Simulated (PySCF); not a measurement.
# CH3F (fluoromethane): wB97X-V/STO-3G

What is the vertical ionisation energy of CH3F (fluoromethane) at wB97X-V/STO-3G? Input form: a Python script.

The calculation is run with PySCF 2.14.0.

8 further runs of the same task are left out: 8 set aside as unsound or not needed.

**Experimental background.**

The species is fluoromethane, a symmetric top of C₃ᵥ symmetry, and most of the values are compiled ones from reference works. The compiled geometry has a C–F bond of 1.383 Å, a C–H bond of 1.100 Å and an H–C–H angle of 110.6° [6]; a rounded C–F length of 139 pm is also tabulated [10]. Hard X-ray diffraction on the fluid near and above its critical point gave a C–F distance of 1.416 ± 0.008 Å, independent of density [9]. This distance, called an equilibrium one in the source, comes from a Debye-equation fit with a separate displacement parameter [9]. It exceeds the compiled 1.383 Å by 0.033 Å, about four times its stated uncertainty, and is unusually long for this molecule, so it is a poor reference for the free-molecule geometry. The rotational constant B, perpendicular to the symmetry axis, is 25536.12 MHz [8]. An older microwave value of 0.851204 cm⁻¹ [7] is about 0.07% lower on conversion; the former is preferred because it matches the well-established ground-state constant.

The C–F stretch ν₃ of the isolated monomer lies at 1048.6 cm⁻¹ in the infrared [13]. An older compiled value puts the CH₃ deformation ν₂ at 1468 cm⁻¹ [14], but this figure is closer to the degenerate deformation ν₅, which lies slightly above ν₂, so the assignment is doubtful. The electric dipole moment is given as 6.19 × 10⁻³⁰ C m [1], 1.85 D [2] and 1.858 D [3], which agree to within 0.01 D. The mean static polarisability, from the dielectric constant, is 3.30 × 10⁻⁴⁰ C² m² J⁻¹ [1].

Photoelectron spectroscopy gives an adiabatic ionisation energy of 12.54 eV and a vertical one of 13.05 eV for the 2e orbital [4]; another compilation has 12.47 eV for the first ionisation energy [5]. The vertical value is the one to set beside a calculation at the fixed geometry of the neutral molecule. Core-level binding energies from X-ray photoelectron spectroscopy are 293.6 ± 0.2 eV for C 1s and 692.4 ± 0.2 eV for F 1s [11]. The proton affinity is 598.9 kJ/mol [12], and the C–F bond strength, for dissociation into CH₃ and F, is 460 kJ/mol [10]. Relative to a static calculation, anharmonicity lowers the C–F stretch by roughly 20–30 cm⁻¹, zero-point energy lowers the bond strength by roughly 25 kJ/mol, and the dielectric polarisability includes a positive vibrational part beyond the electronic one.

The compiled ¹H NMR shifts of the methyl protons are 4.26 ppm [18], 4.3 ppm [17] and 4.5 ppm [16], and the geminal ²J(H–H) coupling is −9.6 Hz [15]; these are suited only to coarse comparison.

Sources

[1] a printed reference work, on molecular polarisabilities and hyperpolarisabilities of small molecules
[2] a printed reference work, on gas-phase electric dipole moments of small molecules
[3] a printed reference work, on permittivity and dipole moments of gases
[4] a printed reference work, on ionization energies of small gas-phase molecules
[5] a printed reference work, on gas-phase proton affinities and ionisation energies
[6] a printed reference work, on calculated and experimental geometries of small molecules
[7] a printed reference work, on microwave rotational spectroscopy of symmetric top molecules
[8] a printed reference work, on rotational energy levels of symmetric rotor molecules
[9] "The structure of fluid trifluoromethane and methylfluoride" (2000, arXiv:cond-mat/0006157)
[10] a printed reference work, on naming, properties and preparation of alkyl halides
[11] a printed reference work, on core-level binding energies of small gas molecules
[12] a printed reference work, on gas-phase proton affinities of small molecules
[13] a printed reference work, on infrared predissociation spectroscopy of size-selected molecular clusters
[14] a printed reference work, on photoelectron spectra of fluoromethanes and halogenated ethane
[15] a printed reference work, on geminal proton coupling constants in NMR spectroscopy
[16] a printed reference work, on proton NMR chemical shifts of organic groups
[17] a printed reference work, on proton NMR shifts, units and azeotrope tables
[18] a printed reference work, on proton NMR chemical shifts and substituent effects

This is context; the session makes no direct comparison.

### 1 The system as given

The species is CH3F (5 atoms), meant as a singlet with charge 0. As SMILES, `CF`. The shape is that of a PBE0-D4/def2-TZVP optimisation.

Bond lengths: C1–F2 1.376 Å, C1–H3 1.092 Å, C1–H4 1.092 Å, C1–H5 1.092 Å. Angles: F2–C1–H3 109.1°, F2–C1–H4 109.1°, F2–C1–H5 109.1°, H3–C1–H4 109.9°, H3–C1–H5 109.9°, H4–C1–H5 109.9°.

### 2 A single-point energy at wB97X-V/STO-3G

geometry.xyz reads:

```xyz
5

C     -0.050700     0.032900     0.007800
F      1.094100    -0.710500    -0.168600
H     -0.918700    -0.626900    -0.058000
H     -0.104800     0.796000    -0.772000
H     -0.019800     0.508500     0.990700
```

calc.py reads:

```python
from pyscf import gto, dft

mol = gto.M(
    atom='geometry.xyz',
    verbose=3,
    basis='sto-3g',
    max_memory=1860,
)

mf = dft.RKS(mol)
mf.xc = 'wb97x-v'
mf.grids.level = 5
mf.nlcgrids.level = 1
mf.conv_tol = 1e-10
mf.kernel()
if not mf.converged:
    mf = mf.newton().run(mf.mo_coeff, mf.mo_occ)

energy = mf.e_tot
print('E(%s) = %.9f' % ('WB97X-V', energy))
```

The run is started by

```console
$ OMP_NUM_THREADS=1 python calc.py
```

The log of the run:

```text
converged SCF energy = -137.773398992685
E(WB97X-V) = -137.773398993
```

Run time: 12 s. Hardware: 1 thread of Intel Xeon Platinum 8488C (Sapphire Rapids), shared host; peak memory 0.17 GiB.

### 3 The doublet cation at the same level

input.py reads:

```python
from pyscf import gto, dft

molecule = gto.M(
    atom='''
C     -0.050700     0.032900     0.007800
F      1.094100    -0.710500    -0.168600
H     -0.918700    -0.626900    -0.058000
H     -0.104800     0.796000    -0.772000
H     -0.019800     0.508500     0.990700
''',
    verbose=4,
    basis='sto-3g',
    spin=1,
    max_memory=1860,
    charge=1,
)

mf = dft.UKS(molecule)
mf.xc = 'wb97x-v'
mf.nlcgrids.level = 1
mf.conv_tol = 1e-10
mf.grids.level = 5
mf.kernel()
if not mf.converged:
    mf = mf.newton().run(mf.mo_coeff, mf.mo_occ)

energy = mf.e_tot
print(f'total energy: {energy:.8f} hartree')
```

The run is started by

```console
$ OMP_NUM_THREADS=1 python input.py
```

The log of the run:

```text
PySCF version 2.14.0

[INPUT] num. atoms = 5
[INPUT] num. electrons = 17
[INPUT] charge = 1
[INPUT] spin (= nelec alpha-beta = 2S) = 1
[INPUT] symmetry False subgroup None
[INPUT] Mole.unit = angstrom
[INPUT] Symbol           X                Y                Z      unit          X                Y                Z       unit  Magmom
[INPUT]  1 C     -0.050700000000   0.032900000000   0.007800000000 AA   -0.095809114515   0.062171989498   0.014739863772 Bohr   0.0
[INPUT]  2 F      1.094100000000  -0.710500000000  -0.168600000000 AA    2.067549352887  -1.342650411503  -0.318607824602 Bohr   0.0
[INPUT]  3 H     -0.918700000000  -0.626900000000  -0.058000000000 AA   -1.736091390638  -1.184669307490  -0.109604115225 Bohr   0.0
[INPUT]  4 H     -0.104800000000   0.796000000000  -0.772000000000 AA   -0.198043297854   1.504221995154  -1.458868568164 Bohr   0.0
[INPUT]  5 H     -0.019800000000   0.508500000000   0.990700000000 AA   -0.037416577266   0.960925734341   1.872151671607 Bohr   0.0

nuclear repulsion = 37.4512500732958
number of shells = 9
number of NR pGTOs = 39
number of NR cGTOs = 13
basis = sto-3g
ecp = {}

[... 44 lines left out ...]
WARN: beta  nocc = 8  HOMO -0.351493276414305 >= LUMO -0.351473976680801
[... 130 lines left out ...]
converged SCF energy = -137.400731815725  <S^2> = 0.75160403  2S+1 = 2.0016034
total energy: -137.40073182 hartree
```

Wall time 42 s (1 thread of Intel Xeon Platinum 8488C (Sapphire Rapids), shared host); peak memory 0.18 GiB.

### 4 What came out

At wB97X-V/STO-3G:

| quantity | value |
| --- | --- |
| singlet CH3F: total energy | -137.77340 Eh |
| singlet CH3F: dipole moment | 0.91 D |
| singlet CH3F: HOMO energy | -7.73 eV |
| singlet CH3F: LUMO energy | 12.28 eV |
| singlet CH3F: HOMO–LUMO gap | 20.01 eV |
| doublet cation: total energy | -137.40073 Eh |
| doublet cation: HOMO energy (highest over α and β) | -21.01 eV |
| doublet cation: LUMO energy (lowest over α and β) | -12.31 eV |
| doublet cation: ⟨S²⟩ | 0.752 |
| vertical ionisation energy (to the doublet cation) | 10.141 eV |

**Reading.** The vertical ionisation energy comes to 10.14 eV (234 kcal/mol). The negative HOMO energy of the first species, 7.73 eV, lies 2.41 eV below that difference. In a minimal basis such a difference can be off by several eV, whatever the method. Mulliken charges (doublet cation) run from -0.09 on C1 to +0.35 on F2.
